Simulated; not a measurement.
# Isobutene (C₄H₈): shape, modes and thermochemistry

What shape does isobutene (C₄H₈) take? The plan is to relax it, then compute its harmonic vibrations to see whether it is a minimum and to get the zero-point energy and entropy.

Method: RKS PBE0-D4/def2-TZVP; program: unnamed code, Gaussian basis.

The runs, in order: relaxation at PBE0-D4/def2-TZVP; harmonic vibrations at the same level.

1 further run of the same task is left out (set aside as unsound or not needed).

## 1. Where the work starts

SMILES `C=C(C)C`, 12 atoms, charge 0, spin multiplicity 1.

Atoms are counted from 1 here; the program's logs count them from 0.

Bond lengths: C1–C2 1.324 Å, C1–H5 1.077 Å, C1–H6 1.077 Å, C2–C3 1.504 Å, C2–C4 1.504 Å, C3–H7 1.089 Å, C3–H8 1.089 Å, C3–H9 1.087 Å, C4–H10 1.089 Å, C4–H11 1.089 Å, C4–H12 1.086 Å. Angles: C2–C1–H5 121.9°, C2–C1–H6 121.8°, H5–C1–H6 116.3°, C1–C2–C3 121.1°, C1–C2–C4 121.1°, C3–C2–C4 117.8°, C2–C3–H7 110.4°, C2–C3–H8 110.4°, C2–C3–H9 111.6°, H7–C3–H8 107.6°, H7–C3–H9 108.4°, H8–C3–H9 108.4°, C2–C4–H10 110.4°, C2–C4–H11 110.4°, C2–C4–H12 111.6°, H10–C4–H11 107.6°, H10–C4–H12 108.4°, H11–C4–H12 108.4°.

The start is a GFN2-xTB geometry.

## 2. Optimising with PBE0-D4/def2-TZVP

Contents of in.yaml:

```yaml
crystal:
  periodic: [false, false, false]
  atoms:
    - {symbol: C, position_ang: [-0.897590, 1.187450, -0.263890]}
    - {symbol: C, position_ang: [-0.109400, 0.148820, -0.032560]}
    - {symbol: C, position_ang: [0.186100, -0.304240, 1.370920]}
    - {symbol: C, position_ang: [0.515320, -0.619420, -1.165240]}
    - {symbol: H, position_ang: [-1.120920, 1.520010, -1.263300]}
    - {symbol: H, position_ang: [-1.354680, 1.743190, 0.537140]}
    - {symbol: H, position_ang: [-0.732760, -0.600390, 1.874810]}
    - {symbol: H, position_ang: [0.630330, 0.506570, 1.946890]}
    - {symbol: H, position_ang: [0.870360, -1.148440, 1.382230]}
    - {symbol: H, position_ang: [-0.255610, -1.048820, -1.803670]}
    - {symbol: H, position_ang: [1.122810, 0.040790, -1.782470]}
    - {symbol: H, position_ang: [1.146060, -1.425510, -0.800870]}
basis:
  gaussian: {orbitals: def2-TZVP}
hamiltonian: {xc: pbe0, dispersion: d4}
relax: {f_tol: 0.005, max_steps: 150}
```

Launch:

```bash
$ dft run in.yaml --threads 2 --pin off --events-out ev --progress --plain --max-ram 32768MiB --backend cpu
```

Further steps of the session: Vibrations by finite differences.

Before running them: what should the planned runs give, taken together? Wanted: point group; shift from the start; total energy; dispersion term; dipole moment; lowest, highest wavenumber; zero-point energy.

The runs gave:

```
                  quantity            value
               point group              C2v
                     steps               11
shift from the start (rms)          0.635 Å
              total energy    -4274.5369 eV
           dispersion term         -163 meV
             dipole moment           0.58 D
lowest, highest wavenumber   172, 3237 cm⁻¹
         zero-point energy    67.7 kcal/mol
       entropy at 298.15 K  289.7 J/(mol K)
```

In words: The relaxed geometry lies 0.64 Å (rms) from the start; the bond that changed most is C4–H12, from 1.086 to 1.095 Å. No mode is imaginary: a true minimum at this level. The stiffest mode, 3237 cm⁻¹, is a C–H stretch. Harmonic hybrid wavenumbers usually lie a few per cent above measured fundamentals. The largest Mulliken charge, -0.34 e, sits on C3.

**Sources of the measured values.**

Isobutene, C₄H₈: measured properties of the free molecule

Millimetre and submillimetre absorption spectroscopy of low-pressure gas at room temperature gives the rotational constants of the main isotopologue in its ground vibrational state: A = 9133.36452 ± 0.00012 MHz, B = 8381.87456 ± 0.00012 MHz and C = 4615.97690 ± 0.00011 MHz [1]. These constants include zero-point vibrational averaging, whose effect far exceeds the quoted uncertainties; constants computed from an equilibrium geometry would normally be slightly larger.

Gas-phase infrared spectroscopy, quoted from earlier work, places the A₁ fundamental ν₄ at 1661.1 cm⁻¹ [1]. For ν₁₉ (B₁) and ν₂₂ (B₂), the middle of three band features lies at 889.7 and 3086.0 cm⁻¹ respectively [1]. The B₁ and B₂ labels exchange if the molecular axes are chosen differently. All three are anharmonic fundamentals; for the C–H stretch ν₂₂, the harmonic frequency is higher by roughly 100 cm⁻¹ or more.

Two kinds of spectroscopy give the barrier to methyl internal rotation, both quoted from earlier work. Torsional vibrations in the gas phase lead to an effective barrier of 728 ± 3 cm⁻¹, or about 2.1 kcal/mol, while a microwave study gives 2.21 kcal/mol; the source regards the two as similar, and reports a higher barrier from the solid [1]. The gas-phase difference may come from the models used to extract the barrier. An old compiled value is 9.2 kJ/mol [7], close to the microwave result.

Compiled thermochemical data give an ideal-gas formation enthalpy of −17.9 kJ/mol at 298 K [2]. An older compilation has −3.343 kcal/mol [3], less negative than the modern value of about −4.0 kcal/mol. The compiled enthalpy of combustion to liquid water, −647.2 kcal/mol [8], is also old, and about 2 kcal/mol too large in magnitude.

Other compiled values are a first ionisation energy of 9.23 eV [4], a dipole moment of 0.5 debye [5] and, from proton NMR, a shift of 4.6 ppm for the olefinic =CH₂ protons [6]. They serve as general checks rather than fine tests.

Sources

[1] "Millimetre and submillimetre spectroscopy of isobutene and its detection in the molecular cloud G+0.693" (2023, arXiv:2309.17236)
[2] a printed reference work, on hydrocarbon photochemistry in outer planet atmospheres
[3] a printed reference work, on heats and free energies of formation of compounds
[4] a printed reference work, on ionisation energies of atoms and small molecules
[5] a printed reference work, on calculated versus experimental dipole moments of hydrocarbons
[6] a printed reference work, on proton NMR chemical shifts of organic compounds
[7] a printed reference work, on rotational constants, vibrational frequencies and rotation barriers of molecules
[8] a printed reference work, on heats of combustion of organic compounds

“Millimetre and submillimetre spectroscopy of isobutene and its detection in the molecular cloud G+0.693”, 2023, arxiv:2309.17236 quotes, for the gas of C4H8: vibrational band 889.7 cm⁻¹; vibrational band 1661.1 cm⁻¹; vibrational band 3086 cm⁻¹.

From NIST CCCBDB Release 22 (SRD 101), experimental dipoles, for the gas of C4H8: dipole moment 0.503 D.
